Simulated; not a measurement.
# LaS (rocksalt): from the first guess to the electronic structure, part 2 of 2

What volume does LaS (rocksalt) take, and is it a metal or an insulator at this level? The pressure is brought towards zero step by step, and the electronic structure follows.

unnamed code; DFT HSE06, scalar-relativistic, plane waves, PAW (the target; the first runs use scalar-relativistic PBE). The steps go on from the part before.

## 8. A single point with the electronic structure

Input file input.yaml:

```yaml
crystal:
  lattice:
    - [0.0, 2.9274969268, 2.9274969268]
    - [2.9274969268, 0.0, 2.9274969268]
    - [2.9274969268, 2.9274969268, 0.0]
  atoms:
    - { symbol: La, position: [0.5, 0.5, 0.5] }
    - { symbol: S, position: [0.0, 0.0, 0.0] }
basis:
  ecutwfc: 420
  ecutrho_ratio: 4
kpoints:
  mp_grid: { grid: [6, 6, 6] }
  band_path:
    path:
      - [[0.0, 0.0, 0.0], [0.5, 0.0, 0.5], [0.625, 0.25, 0.625]]
      - [[0.375, 0.375, 0.75], [0.0, 0.0, 0.0], [0.5, 0.5, 0.5], [0.5, 0.25, 0.75], [0.5, 0.0, 0.5]]
    npoints: 4
hamiltonian:
  xc: hse06
scf:
  occupations: { method: gaussian, width: 0.05 }
  n_extra_bands: 8
output:
  forces: true
  stress: true
  eigenvalues: true
  populations: true
  hubbard: { sites: [{ species: La, l: f }] }
  dos: { projected: true, de: 0.02 }
  bader: false
  write_density: true
  write_potential: true
  elf: true
  volumetric_format: npy
```

The run is started by

```sh
$ dft run input.yaml --threads 4 --pin off --max-ram 8192MiB --backend cpu --events-out ev --progress --plain --runs-dir out
```

The log of the run:

```text
Warning: output.stress: scf.convergence.dr2_threshold = 1e-7 eV (the SCF's general default) is looser than the 2e-10 eV advised for a printed stress (1e-10 eV for each atom of the cell: 2). What an SCF threshold leaves in a stress goes as its square root, and in the free energy as the threshold itself, and one threshold admits the most on a small cell: of the crystals measured, under no hybrid functional and no lock of the moments, on runs that ended without the residual-converged pass, on stresses that held no estimate of that error, the worst erred by over 100 MPa in a component at 1e-7 eV an atom and by under 5 at 1e-10. Set scf.convergence.dr2_threshold to 2e-10 eV or tighter. The threshold is an SCF's pass mark: one that does not reach it within its budget of iterations ends unconverged, or closes short of it on a stop that the run arms, and scf.convergence.dr2_threshold's page says what that costs each kind of run
Warning: output.stress: scf.exx.energy_threshold = 1e-6 eV is looser than the 2e-8 eV advised for a stress under a hybrid functional (1e-8 eV for each atom of the cell: 2). Every SCF of the exchange loop can meet its threshold on dr2 while the loop round them stops early: no threshold on dr2 bounds what that leaves in the stress. Set scf.exx.energy_threshold to 2e-8 eV or tighter. The threshold is the loop's pass mark: a loop that does not reach it within its budget of cycles ends unconverged, and scf.exx.energy_threshold's page has the law
Warning: RAYON_NUM_THREADS=4 ignored (pool sized by the plan → 4); use --threads N
La: projections on atomic orbitals take those of the free atom [Kr 4d10] 4f0 5s2 5p6 5d1 6s2, of charge +0.00 (hamiltonian.pseudopotentials.projection_atoms); the dataset's partial waves leave at most 1.9e-5 of an orbital's norm unspanned inside its sphere
scf.n_extra_bands = 8 over 9 filled bands (N_el = 17.0): the run solves 17 bands
Engine: dft, x86_64-unknown-linux-gnu
Pseudopotentials: kind: paw
Pseudopotential: La, paw, valence charge 11, recommended cutoff 420 eV (normal), La.paw
Pseudopotential: S, paw, valence charge 6, recommended cutoff 420 eV (normal), S.paw
Functional definition: HSE06
  parameter a = 0.25
  parameter omega = 0.11/bohr
  exchange = pbe_x - a*pbe_x_sr(omega) + a*exact_x_sr(omega)
  correlation = pbe_c
Crystal: 2 atoms, lattice volume = 50.179 Å³
Basis set: ecut = 420 eV, 941 PW (Γ), exchange–correlation on 60×60×60 points (8 copies of the dense FFT grid, shifted against one another)
Bands: 17, of which v1, the nominal top of the filled ones, is band 9 counted from 1 (8 counted from 0)
Symmetry: 48 space group operations
Space group: Fm-3m (ITA 225), of the structure as read, at distance tolerance 3.7e-5 Å
k-points: 16 of 216
Non-local potential: La, projectors of the file, l = 0: 3, l = 1: 2, l = 2: 2, l = 3: 3
Non-local potential: S, projectors of the file, l = 0: 2, l = 1: 2, l = 2: 2
PAW form: soft (Blöchl's): semilocal exchange-correlation on the pseudo side does not see the compensation charge
PAW frozen core: La, regenerated for the run's functional, and the local potential with it (the file was generated under x = pbe(κ = 0.804, μ = 0.2195149727645171), c = pbe(β = 0.06672455060314922))
PAW frozen core: S, regenerated for the run's functional, and the local potential with it (the file was generated under x = pbe(κ = 0.804, μ = 0.2195149727645171), c = pbe(β = 0.06672455060314922))
PAW one-centre angular grid: La, 590 points (default); XC on 64 Gauss nodes
PAW one-centre angular grid: S, 110 points (default); XC on 64 Gauss nodes
Initial density: superposition of atomic densities (neutral atoms: chi_scale 0, normalization atom), corrected by the library's trained network
Initial wavefunctions: pseudopotential atomic-orbital guess
Functional: x = pbe(κ = 0.804, μ = 0.2195149727645171), c = pbe(β = 0.06672455060314922), warm-up for x = pbe(κ = 0.804, μ = 0.2195149727645171) + 0.25 (exact − pbe) at short range (hse, ω = 0.20786987370883472 Å⁻¹), c = pbe(β = 0.06672455060314922); HSE06 as pw.x's `hse` composes it (authors' and Libxc's form: `xc: wpbeh`)
SCF iter   1: F=—  HF=-7156.520848 eV  |F-HF|=—  |Δ(HF+E_count)|=         —  Δρ=1.71e-3  dr2=1.34e-3  ethr=1.77e-3  ⟨swp⟩=5.9  Hψ=1229  notcnv=0
preconditioner: auto → none  [insulator: Δε(μ)=0.463 eV  Ē_g=12.221 eV  σ=0.050 eV  W_gap=0.51  n_scr=14 (ndim 8)  ℏωp=20.3 eV  f_vac=0.000  D(μ)=2.15/eV (n_scr^D=14)]
SCF iter   2: F=—  HF=-7156.521201 eV  |F-HF|=—  |Δ(HF+E_count)|=   3.52e-4  Δρ=6.17e-4  dr2=1.40e-4  ethr=7.86e-6  ⟨swp⟩=4.4  Hψ=849  notcnv=0
SCF iter   3: F=—  HF=-7156.521274 eV  |F-HF|=—  |Δ(HF+E_count)|=   7.28e-5  Δρ=2.73e-4  dr2=2.70e-5  ethr=8.24e-7  ⟨swp⟩=3.9  Hψ=512  notcnv=0
iter 4 solved again at ethr=1.34e-8 eV; its pass at ethr=1.59e-7 eV (dr2=2.27e-6 eV) is discarded
SCF iter   4: F=—  HF=-7156.521292 eV  |F-HF|=—  |Δ(HF+E_count)|=   1.80e-5  Δρ=1.21e-4  dr2=2.18e-6  ethr=1.34e-8  ⟨swp⟩=4.0  Hψ=995  notcnv=0
SCF iter   5: F=—  HF=-7156.521301 eV  |F-HF|=—  |Δ(HF+E_count)|=   8.95e-6  Δρ=2.51e-5  dr2=4.91e-7  ethr=1.28e-8  ⟨swp⟩=3.9  Hψ=522  notcnv=0
SCF iter   6: F=—  HF=-7156.521300 eV  |F-HF|=—  |Δ(HF+E_count)|=   1.56e-7  Δρ=7.54e-6  dr2=4.51e-8  ethr=2.89e-9  ⟨swp⟩=3.1  Hψ=467  notcnv=0
SCF iter   7: F=—  HF=-7156.521300 eV  |F-HF|=—  |Δ(HF+E_count)|=  9.04e-10  Δρ=3.11e-6  dr2=9.88e-9  ethr=2.65e-10  ⟨swp⟩=4.6  Hψ=570  notcnv=0
SCF iter   8: F=—  HF=-7156.521300 eV  |F-HF|=—  |Δ(HF+E_count)|=   1.61e-9  Δρ=2.18e-6  dr2=4.70e-9  ethr=5.81e-11  ⟨swp⟩=2.4  Hψ=421  notcnv=0
SCF iter   9: F=-7156.521300 eV  HF=-7156.521300 eV  |F-HF|=7.28e-12  |Δ(HF+E_count)|=   1.18e-9  Δρ=1.54e-7  dr2=1.17e-11  ethr=2.76e-11  ⟨swp⟩=3.9  Hψ=513  notcnv=0
SCF 1 converged in 9 iterations: F = -7156.521300 eV  dr2 = 1.17e-11
Initial density: handed on by an earlier stage of this run
Initial wavefunctions: those handed on with the density
Functional: x = pbe(κ = 0.804, μ = 0.2195149727645171) + 0.25 (exact − pbe) at short range (hse, ω = 0.20786987370883472 Å⁻¹), c = pbe(β = 0.06672455060314922); HSE06 as pw.x's `hse` composes it (authors' and Libxc's form: `xc: wpbeh`)
Exchange kernel: α = 0.2500, screened, ω = 0.2079 Å⁻¹, Wigner–Seitz truncation, v(0) = 1046.7547 eV·Å³, q-mesh 6×6×6, nearest image of the exchange supercell L = 24.84 Å, pair-density grid 15×15×15, without the augmentation charges, whose exchange is taken in its separable form by FFT convolution over the k-point mesh (sized by the pseudopotential files, 24×24×24 at the most), smooth part of the exact exchange by density-matrix convolution
Frozen-core exchange: fock
iter 1 solved again at ethr=2.40e-4 eV; its pass at ethr=1.00e-1 eV (dr2=4.08e-2 eV) is discarded
SCF iter   1: F=—  HF=-7161.775304 eV  |F-HF|=—  |Δ(HF+E_count)|=         —  Δρ=7.97e-3  dr2=5.78e-2  ethr=2.40e-4  ⟨swp⟩=7.2  Hψ=1636  notcnv=0
preconditioner: auto → none  [insulator: Δε(μ)=0.053 eV  Ē_g=15.174 eV  σ=0.050 eV  W_gap=0.51  n_scr=14 (ndim 8)  ℏωp=20.3 eV  f_vac=0.000  D(μ)=1.60/eV (n_scr^D=14)]
SCF iter   2: F=—  HF=-7161.749881 eV  |F-HF|=—  |Δ(HF+E_count)|=   2.54e-2  Δρ=2.47e-3  dr2=3.45e-3  ethr=2.40e-4  ⟨swp⟩=5.1  Hψ=998  notcnv=0
SCF iter   3: F=—  HF=-7161.756913 eV  |F-HF|=—  |Δ(HF+E_count)|=   7.03e-3  Δρ=1.16e-3  dr2=5.56e-4  ethr=1.74e-5  ⟨swp⟩=5.5  Hψ=835  notcnv=0
SCF iter   4: F=—  HF=-7161.756729 eV  |F-HF|=—  |Δ(HF+E_count)|=   1.83e-4  Δρ=4.98e-4  dr2=7.24e-5  ethr=3.17e-6  ⟨swp⟩=3.7  Hψ=677  notcnv=0
SCF iter   5: F=—  HF=-7161.756735 eV  |F-HF|=—  |Δ(HF+E_count)|=   5.74e-6  Δρ=9.94e-5  dr2=3.48e-5  ethr=3.24e-7  ⟨swp⟩=3.2  Hψ=468  notcnv=0
SCF iter   6: F=—  HF=-7161.757012 eV  |F-HF|=—  |Δ(HF+E_count)|=   2.77e-4  Δρ=2.05e-4  dr2=3.93e-5  ethr=5.08e-8  ⟨swp⟩=5.1  Hψ=976  notcnv=0
SCF iter   7: F=-7161.756998 eV  HF=-7161.756999 eV  |F-HF|=1.71e-7  |Δ(HF+E_count)|=   1.39e-5  Δρ=1.95e-5  dr2=7.16e-7  ethr=5.08e-8  ⟨swp⟩=4.4  Hψ=550  notcnv=0
SCF 2 stopped early in 7 iterations: F = -7161.756998 eV  dr2 = 7.16e-7
hybrid outer 1: dexx = +9.166e-3 eV, tail = 1.68e-5 eV
Exchange kernel: α = 0.2500, screened, ω = 0.2079 Å⁻¹, Wigner–Seitz truncation, v(0) = 1046.7547 eV·Å³, q-mesh 6×6×6, nearest image of the exchange supercell L = 24.84 Å, pair-density grid 15×15×15, without the augmentation charges, whose exchange is taken in its separable form by FFT convolution over the k-point mesh (sized by the pseudopotential files, 24×24×24 at the most), smooth part of the exact exchange by density-matrix convolution
Frozen-core exchange: fock
SCF iter   1: F=—  HF=-7161.756738 eV  |F-HF|=—  |Δ(HF+E_count)|=         —  Δρ=2.73e-5  dr2=2.44e-7  ethr=4.94e-7  ⟨swp⟩=6.9  Hψ=943  notcnv=0
preconditioner: auto → none  [insulator: Δε(μ)=0.057 eV  Ē_g=14.864 eV  σ=0.050 eV  W_gap=0.53  n_scr=14 (ndim 8)  ℏωp=20.3 eV  f_vac=0.000  D(μ)=1.50/eV (n_scr^D=14)]
SCF iter   2: F=—  HF=-7161.756739 eV  |F-HF|=—  |Δ(HF+E_count)|=   4.69e-7  Δρ=1.34e-5  dr2=6.37e-8  ethr=1.18e-9  ⟨swp⟩=5.6  Hψ=879  notcnv=0
SCF iter   3: F=—  HF=-7161.756739 eV  |F-HF|=—  |Δ(HF+E_count)|=   5.80e-9  Δρ=6.48e-6  dr2=1.69e-8  ethr=3.36e-10  ⟨swp⟩=2.9  Hψ=468  notcnv=0
SCF iter   4: F=-7161.756739 eV  HF=-7161.756739 eV  |F-HF|=5.06e-10  |Δ(HF+E_count)|=  5.47e-10  Δρ=8.82e-7  dr2=1.40e-9  ethr=6.06e-11  ⟨swp⟩=3.9  Hψ=624  notcnv=0
SCF 3 converged in 4 iterations: F = -7161.756739 eV  dr2 = 1.40e-9
  Residual-converged pass: ⟨swp⟩=3.2  Hψ=522  notcnv=0  max |occ|·‖R‖ = 2.3e-6 eV (tolerance 2.4e-6 eV)  dr2=1.53e-9  dr2_onsite=2.21e-11  max |Δocc| = 1.3e-10
hybrid outer 2: dexx = +3.908e-7 eV, tail = 7.45e-9 eV, Δε = 3.28e-3 eV (about 8.21e-5 eV left of the loop's levels)
NSCF: frozen V_eff on 26 k-points
hybrid SCF converged: 2 outer / 11 inner (+9 warm-up), last move |dexx| = 3.91e-7 eV, tail = 7.45e-9 eV
Stability not checked: this state was not tested for a lower state beside it, because the functional holds exact exchange (a hybrid, or Hartree-Fock), whose exchange loop this test does not read (fock_operator; see scf.lower_state_search)
Free energy (F): -7161.756739 eV
Frozen-core exchange: fock
Harris-Foulkes:  -7161.756739 eV  (|F-HF|=5.06e-10)
Internal energy: -7161.754861 eV  (E = F + TS)
E sigma→0 (E₀):  -7161.755800 eV
Entropy (-TS):   -0.001878 eV (-0.939 meV/atom)
Fermi energy:    12.163769 eV
--- Per-component energies (eV) ---
  E_band       = -44.803229
  E_kinetic    = 300.920114
  E_local      = -385.016486  (includes V_loc(G=0)·N_el)
  E_nonlocal   = 121.766498
  E_hartree    = 122.315253
  E_xc         = -192.312338
  E_vxc        = -190.876866  (∫ρ·V_xc dr)
  E_exx        = -33.313840  (= α·E_x^exact, valence–valence)
  E_paw        = -6033.807330  (= ΣΔE_a)
  E_vpaw       = -69.599171  (= ΣTr[D̂ρ^β])
  E_aug_tail   = 0.000001  (compensation charges beyond the density's cutoff)
  E_ewald      = -1062.043323
  E_core_change = -0.263411  (= ΣΔE_core)
  E_smearing   = -0.001878  (= −TS)
  E_closure    = 0.000001  (closes the sum)
  Σ components = -7161.756739   (vs F -7161.756739, Δ=0.00e0)
--- Forces (eV/Å), atoms counted from 1 ---
  atom   1  La     0.00000000    -0.00000000    -0.00000000
  atom   2  S     -0.00000000     0.00000000    -0.00000000
  max |Σ_I F_I| component: 7.36e-30 eV/Å
--- Stress (GPa, compression-positive) ---
       -0.000719      -0.000000       0.000000
       -0.000000      -0.000719      -0.000000
        0.000000       0.000000      -0.000719
  P = ⅓ Tr σ = -0.0007 GPa (-0.007 kbar)
--- Band table (eV; the first three rows and the last of 16) ---
  k-point 0: bands = ["-24.1926", "-6.5408", "-6.5408", "-6.5408", "-3.9435", "7.8851", "7.8851", "7.8851", "12.1198", "12.1198", "12.1198", "13.2608", "13.2608", "13.6631", "14.6264", "15.8449", "15.8449"]
  k-point 1: bands = ["-24.1709", "-7.0115", "-6.5545", "-6.5545", "-3.3985", "6.9859", "7.3395", "7.3395", "12.1517", "12.6069", "12.6069", "14.1800", "14.1800", "14.7940", "15.1308", "15.8453", "15.8453"]
  k-point 2: bands = ["-24.1271", "-7.6812", "-6.5814", "-6.5814", "-2.5597", "5.6419", "6.5417", "6.5417", "12.8134", "13.8423", "13.8423", "15.3331", "15.3331", "15.6193", "15.7687", "15.7687", "15.8613"]
  k-point 15: bands = ["-24.0775", "-7.2070", "-7.0576", "-6.9696", "-3.3091", "6.5880", "7.2337", "7.3637", "11.2554", "14.0206", "15.1936", "15.3709", "15.4711", "15.4962", "15.7222", "16.0988", "16.2357"]
--- Löwdin populations: 2 sites ---
  site symbol       q [e]
     0     La     10.7074
     1      S      6.2284
  spilling = 0.003772 (of n_electrons = 17.000000)
--- Occupation matrices: 1 shell (Löwdin-built; ε = 2.00e-2, provisional) ---
  La0 f_4F: site group Oh (m-3m)
  La0 f_4F -      Tr n = 0.0832  λ = 0.007 0.007 0.007 0.008 0.018 0.018 0.018  [7× z3 0.14 (T1u 0.43) T1u(0.43)]
  Tr n, λ and their labels are of the run-group-symmetrised matrices; stabiliser: 96 of 96 elements of G0×{1,Θ} (closed), max defect 7.9e-17 at τ = 4.2e-3
```

Run time: 3.1 min. Hardware: 4 threads of Intel Xeon Platinum 8259CL at 2.50GHz (Skylake/Cascade Lake), shared host; peak memory 1.6 GiB.

Result: volume 25.089 Å³/atom, pressure 0.00 GPa, no gap.

Levels next to the Fermi level at the named points, in eV from the Fermi level:

| point | filled | empty |
| --- | --- | --- |
| Γ | -0.04 -0.04 -0.04 | 1.10 1.10 1.50 |
| X | -4.39 -4.39 -2.46 | 2.52 3.09 3.19 |
| U | -5.16 -4.95 -0.80 | 2.33 2.77 3.15 |
| K | -5.16 -4.95 -0.80 | 2.33 2.77 3.15 |
| L | -7.09 -5.94 -5.94 | 1.75 2.80 2.80 |
| W | -5.92 -4.92 -4.92 | 0.46 0.46 3.10 |

Bands that cross the Fermi level on the path (counted from 0), with the number of crossings: 8: 4, 9: 3, 10: 3.

The density of states, summed over windows 1 eV wide (Fermi level at zero):

| from | to | total | La 4f | La 5d | S 3p |
| --- | --- | --- | --- | --- | --- |
| -7 | -6 | 1.20 | 0.01 | 0.23 | 0.78 |
| -6 | -5 | 3.21 | 0.04 | 0.64 | 2.35 |
| -5 | -4 | 1.59 | 0.05 | 0.21 | 1.25 |
| -4 | -3 | 0.00 | 0.00 | 0.00 | 0.00 |
| -3 | -2 | 0.01 | 0.00 | 0.01 | 0.00 |
| -2 | -1 | 0.29 | 0.01 | 0.25 | 0.02 |
| -1 | 0 | 0.78 | 0.07 | 0.61 | 0.06 |
| 0 | 1 | 1.05 | 0.15 | 0.73 | 0.07 |
| 1 | 2 | 1.41 | 0.33 | 0.88 | 0.05 |
| 2 | 3 | 3.94 | 1.98 | 1.38 | 0.12 |

The projection uses the shells of the potentials' files: it has no valence p orbitals on La, so such weight is missing from the shares.

Axes a, b and c in the maps are those of this run's conventional cell (a, b, c = 5.855, 5.855, 5.855 Å).

Density in a lattice plane of the grid's cell (edges 5.85 and 5.85 Å, at 0.000 of the third edge), which holds La and S.

Values in e/Å³, 12 rows by 12 columns:
```
 1.02  1.01  0.43  0.19  0.56  1.53  1.58  1.53  0.56  0.19  0.43  1.01
 0.60  0.43  0.19  0.10  0.18  0.56  0.84  0.56  0.18  0.10  0.19  0.43
 0.25  0.19  0.10  0.07  0.10  0.19  0.25  0.19  0.10  0.07  0.10  0.19
 0.84  0.56  0.18  0.10  0.19  0.43  0.60  0.43  0.19  0.10  0.18  0.56
 1.58  1.53  0.56  0.19  0.43  1.01  1.02  1.01  0.43  0.19  0.56  1.53
 1.29  1.58  0.84  0.25  0.60  1.02 -0.05  1.02  0.60  0.25  0.84  1.58
 1.58  1.53  0.56  0.19  0.43  1.01  1.02  1.01  0.43  0.19  0.56  1.53
 0.84  0.56  0.18  0.10  0.19  0.43  0.60  0.43  0.19  0.10  0.18  0.56
 0.25  0.19  0.10  0.07  0.10  0.19  0.25  0.19  0.10  0.07  0.10  0.19
 0.60  0.43  0.19  0.10  0.18  0.56  0.84  0.56  0.18  0.10  0.19  0.43
 1.02  1.01  0.43  0.19  0.56  1.53  1.58  1.53  0.56  0.19  0.43  1.01
-0.05  1.02  0.60  0.25  0.84  1.58  1.29  1.58  0.84  0.25  0.60  1.02
```
Columns run along the first of these edges and rows up along the second, over one cell in 12 and 12 even steps from the bottom left corner. Atoms in the plane (fractional): La at (0.00, 0.50), La at (0.50, 0.00), S at (0.00, 0.00), S at (0.50, 0.50).

ELF in the same plane.

Values, 12 rows by 12 columns:
```
0.56 0.81 0.78 0.17 0.64 0.80 0.51 0.80 0.64 0.17 0.78 0.81
0.82 0.78 0.58 0.13 0.19 0.64 0.76 0.64 0.18 0.13 0.58 0.78
0.19 0.17 0.13 0.09 0.13 0.17 0.19 0.17 0.13 0.09 0.13 0.17
0.76 0.64 0.19 0.13 0.58 0.78 0.82 0.78 0.58 0.13 0.18 0.64
0.51 0.80 0.64 0.17 0.78 0.81 0.56 0.81 0.78 0.17 0.64 0.80
0.01 0.51 0.76 0.19 0.82 0.56 0.02 0.56 0.82 0.19 0.76 0.51
0.51 0.80 0.64 0.17 0.78 0.81 0.56 0.81 0.78 0.17 0.64 0.80
0.76 0.64 0.18 0.13 0.58 0.78 0.82 0.78 0.58 0.13 0.19 0.64
0.19 0.17 0.13 0.09 0.13 0.17 0.19 0.17 0.13 0.09 0.13 0.17
0.82 0.78 0.58 0.13 0.18 0.64 0.76 0.64 0.19 0.13 0.58 0.78
0.56 0.81 0.78 0.17 0.64 0.80 0.51 0.80 0.64 0.17 0.78 0.81
0.02 0.56 0.82 0.19 0.76 0.51 0.01 0.51 0.76 0.19 0.82 0.56
```
Columns run along the first of these edges and rows up along the second, over one cell in 12 and 12 even steps from the bottom left corner. Atoms in the plane (fractional): La at (0.00, 0.50), La at (0.50, 0.00), S at (0.00, 0.00), S at (0.50, 0.50).

Both are smooth fields of the valence electrons: close to the nuclei they are not physical.

Maxima of ELF outside the ion cores: 0.86 in the shell around S, 0.9 Å from S.

## 9. Outcome

What follows sums up all 2 parts. Changes of volume or cell count from the first structure of part 1.

```
                     quantity                                                                      value
                  space group                                                            Fm-3m (No. 225)
            conventional cell  a = 5.855 Å, b = 5.855 Å, c = 5.855 Å, α = 90.00°, β = 90.00°, γ = 90.00°
                       volume                                                             25.089 Å³/atom
                     pressure                                                                   0.00 GPa
                          gap                                                               none (metal)
    states at the Fermi level                                                    about 1 per eV per cell
highest ELF outside the cores                                                   0.86, about 0.9 Å from S
```

What this shows: From the first run shown, the volume went from 25.17 to 25.09 Å³/atom (-0.3 %) in 5 runs, where the pressure is zero within 0.01 GPa. It comes out metallic; the largest share of the states at the Fermi level is La 5d (77 % of the projected weight). Against the measured lattice constant a of LaS, 5.852 Å (powder; “Elastic constants and high-pressure structural transitions in lanthanum monochalcogenides from experiment and theory”, 2007, arxiv:cond-mat/0701778), the calculated 5.855 Å is off by +0.1 %. The calculation is for 0 K without zero-point motion. Spin polarisation wasn't allowed in this run. The program warned that the SCF threshold is loose for the stress of this hybrid run. For a metal under a hybrid functional this mesh is coarse.
